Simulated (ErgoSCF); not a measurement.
**CaH (SMILES [CaH]) at 6 levels**

We compute a comparison of 6 runs (UHF/STO-3G, UHF/3-21G, UHF/def2-SVP, USVWN5/def2-SVP, UBP86/def2-SVPD, UPBE/6-31G**) of CaH. 

The results are computed with ErgoSCF 3.8.

3 further runs of the same task are left out: 3 set aside as unsound or not needed.

**Experimental background.**

**Q: Where do the lowest electronic transitions lie?**
A: Laser-induced fluorescence on a cryogenic buffer-gas beam puts the 0-0 line to $A\,^2\Pi_{1/2}$ ($J'=1/2$) at $431.274552$ THz and that to $B\,^2\Sigma^+$ ($N'=0$) at $472.026689$ THz, each within $0.00006$ THz [1]. Both are single lines from the $N''=1$, $J''=3/2$, $F''=2$ level of $X\,^2\Sigma^+$, with the hyperfine structure of the upper states unresolved [1]. They are therefore not band origins.

**Q: What are the vibrational spacings?**
A: Differences between lines of the same experiment give $37.7718$ THz for $v=0$ to $1$ in the ground state and $36.6249$ THz for $v=1$ to $2$, both at $N=1$ [1]. The $v=0$ to $1$ spacing is $38.8393$ THz in $A\,^2\Pi_{1/2}$ and $37.3022$ THz in $B\,^2\Sigma^+$ [1]. A compiled harmonic frequency for the ground state of $^{40}\mathrm{Ca}^{1}\mathrm{H}$ is $1299\ \mathrm{cm^{-1}}$ [3]. This is the number to set beside a harmonic calculation, since anharmonicity lowers the first measured spacing by about $40\ \mathrm{cm^{-1}}$.

**Q: What is known of the geometry?**
A: The compiled equilibrium bond length, from molecular spectroscopy, is $2.0020$ Å [3]. Millimetre-wave absorption, on metal vapour reacted with hydrogen atoms, gives a compiled rotational constant $B_0 = 126.7729$ GHz for the main isotopologue [4]. $B_0$ includes zero-point motion and lies about 1% below the constant of the equilibrium structure.

**Q: What is the enthalpy of formation?**
A: Compiled values for the gas, formed from the elements, are $54.7$ kcal/mol at $298.15$ K and $55$ kcal/mol at 0 K [2].

**Q: What are the electron $g$ values?**
A: The compiled values are $g_\parallel - 2 = (13 \pm 4)\times10^{-4}$ and $g_\perp - 2 = (-34 \pm 4)\times10^{-4}$ [5]. They probably come from electron spin resonance of matrix-isolated molecules rather than of the free gas, so a small matrix shift may be included. They are counted from exactly 2, so a calculated shift from the free-electron value needs about $23\times10^{-4}$ added before comparison.

Sources

[1] "Probing the limits of optical cycling in a predissociative diatomic molecule" (2023, arXiv:2306.01184)
[2] a printed reference work, on thermochemical properties of cadmium and calcium compounds
[3] a printed reference work, on spectroscopic constants of diatomic molecules
[4] a printed reference work, on millimeter-wave rotational spectroscopy of metal-containing small molecules
[5] a printed reference work, on relativistic calculation of molecular electronic g-tensors

The runs below aren't set against these values.

### 1 The system as given

CaH has 2 atoms, charge 0, and is taken as a doublet. As SMILES, `[CaH]`. Geometry: a GFN2-xTB relaxation, a rough one for these elements and not checked as a minimum.

Bond lengths: Ca1–H2 2.030 Å.

### 2 A single-point energy at UHF/STO-3G (run 1)

input.ego

```
set_nthreads(1)
scf.use_diagonalization = 1
spin_polarization = 1
basis = "STO-3G"
scf.output_mulliken_pop = 1
tmpdir = "."
scf.max_number_of_iterations = 120
molecule_inline Angstrom
Ca       0.000000       0.000000       0.000000
H        0.000000       0.000000       2.029880
EOF
run "HF"
```

The basis set STO-3G is read from a file made from the Basis Set Exchange's data (not shown).

Started as:

```console
$ ergo input.ego
```

Standard output:

```text
[...]
INSC SCF_general constructor, number of basis functions: 14
[...]
INSC Energy   1 =       -594.80961542531
[...]
INDE E_LUMO =          0.15223134929
[...]
INSC Energy  11 =       -670.48621240998  ( diff     -0.000000000004547 )
[...]
RESC CONVERGED after  11 iterations.
RESC FINAL ENERGY:       -670.48621240998
RESC FINAL <S2> =          0.79269798775
[...]
INSC SCF: dipole_moment_x [atomic units] =      -0.00000000
INSC SCF: dipole_moment_y [atomic units] =       0.00000000
INSC SCF: dipole_moment_z [atomic units] =      -0.66054044
[...]
```

It took 0.74 s on 1 thread of Arm Neoverse V1, shared host; peak memory 0.26 GiB.

### 3 A single-point energy at UHF/3-21G (run 2)

geom.xyz

```xyz
2

Ca     0.000000     0.000000     0.000000
H      0.000000     0.000000     2.029880
```

run.inp

```
set_nthreads(1)
molecule "geom.xyz"
scf.output_mulliken_pop = 1
basis = "3-21G"
scf.max_number_of_iterations = 120
spin_polarization = 1
scf.use_diagonalization = 1
tmpdir = "."
run "HF"
```

The basis set 3-21G is read from a file made from the Basis Set Exchange's data (not shown).

Started as:

```console
$ ergo run.inp
```

Standard output:

```text
[...]
INSC SCF_general constructor, number of basis functions: 19
[...]
INSC Energy   1 =       -466.72040333660
[...]
INDE E_LUMO =          0.01252246112
[...]
INSC Energy  13 =       -673.93782938004  ( diff     -0.000000000010914 )
[...]
RESC CONVERGED after  13 iterations.
RESC FINAL ENERGY:       -673.93782938004
RESC FINAL <S2> =          0.76062082675
[...]
INSC SCF: dipole_moment_x [atomic units] =       0.00000000
INSC SCF: dipole_moment_y [atomic units] =      -0.00000000
INSC SCF: dipole_moment_z [atomic units] =      -0.89232166
[...]
```

It took 0.84 s on 1 thread of Arm Neoverse V1, shared host; peak memory 0.26 GiB.

Runs 3 to 5 aren't shown in full; the table further down has their settings and results.

### 4 The energy at UPBE/6-31G(d,p) (spherical functions) (run 6)

job.ego

```
set_nthreads("env")
molecule_inline
Ca   0.00000000   0.00000000   0.00000000
H    0.00000000   0.00000000   3.83591727
EOF
tmpdir = "."
scf.max_number_of_iterations = 120
XC.angint = 41
basis = "6-31G**"
XC.sparse_mode = 0
spin_polarization = 1
scf.use_diagonalization = 1
scf.output_mulliken_pop = 1
XC.radint = 1e-11
run "PBE"
```

The basis set 6-31G** is read from a file made from the Basis Set Exchange's data (not shown).

Started as:

```console
$ ergo job.ego
```

Standard output:

```text
[...]
INDF Weighted mixed functional:
[...]
INSC Energy   1 =       -304.13507533745
[...]
INDE E_LUMO =         -0.09633833467
[...]
INSC Energy  16 =       -677.85935226020  ( diff     -0.000000000019895 )
[...]
RESC CONVERGED after  16 iterations.
RESC FINAL ENERGY:       -677.85935226020
RESC FINAL <S2> =          0.75055103393
[...]
INSC SCF: dipole_moment_x [atomic units] =       0.00000000
INSC SCF: dipole_moment_y [atomic units] =       0.00000000
INSC SCF: dipole_moment_z [atomic units] =      -1.05373199
[...]
```

Run time: 5.1 s. Hardware: 1 thread of Arm Neoverse V1, shared host; peak memory 0.26 GiB.

### 5 The series

```
run                               level  integration grid  radint  energy (Eh)  dipole moment (D)   ⟨S²⟩  wall time
  1                          UHF/STO-3G                 –       –  -670.486212               1.68  0.793     0.74 s
  2                           UHF/3-21G                 –       –  -673.937829               2.27  0.761     0.84 s
  3                        UHF/def2-SVP                 –       –  -677.210161               3.24  0.755      4.2 s
  4                     USVWN5/def2-SVP             Turbo   1e-11  -676.180319               3.11  0.751      2.7 s
  5                     UBP86/def2-SVPD             Turbo   1e-11  -678.110027               2.67  0.751      3.6 s
  6  UPBE/6-31G** (spherical functions)             Turbo   1e-11  -677.859352               2.68  0.751      5.1 s
```

### 6 Summary of results

| quantity | value |
| --- | --- |
| run 6: total energy | -677.85935 Eh |
| run 6: dipole moment | 2.68 D |
| run 6: ⟨S²⟩ | 0.751 |

**Reading.** The dipole moment (its size) runs from 1.68 D (UHF/STO-3G) to 3.24 D (UHF/def2-SVP). Totals of different functionals can't be ranked against each other. In run 1 the basis is minimal, so the values are rough. All runs together took 17 s, the longest 5.1 s.
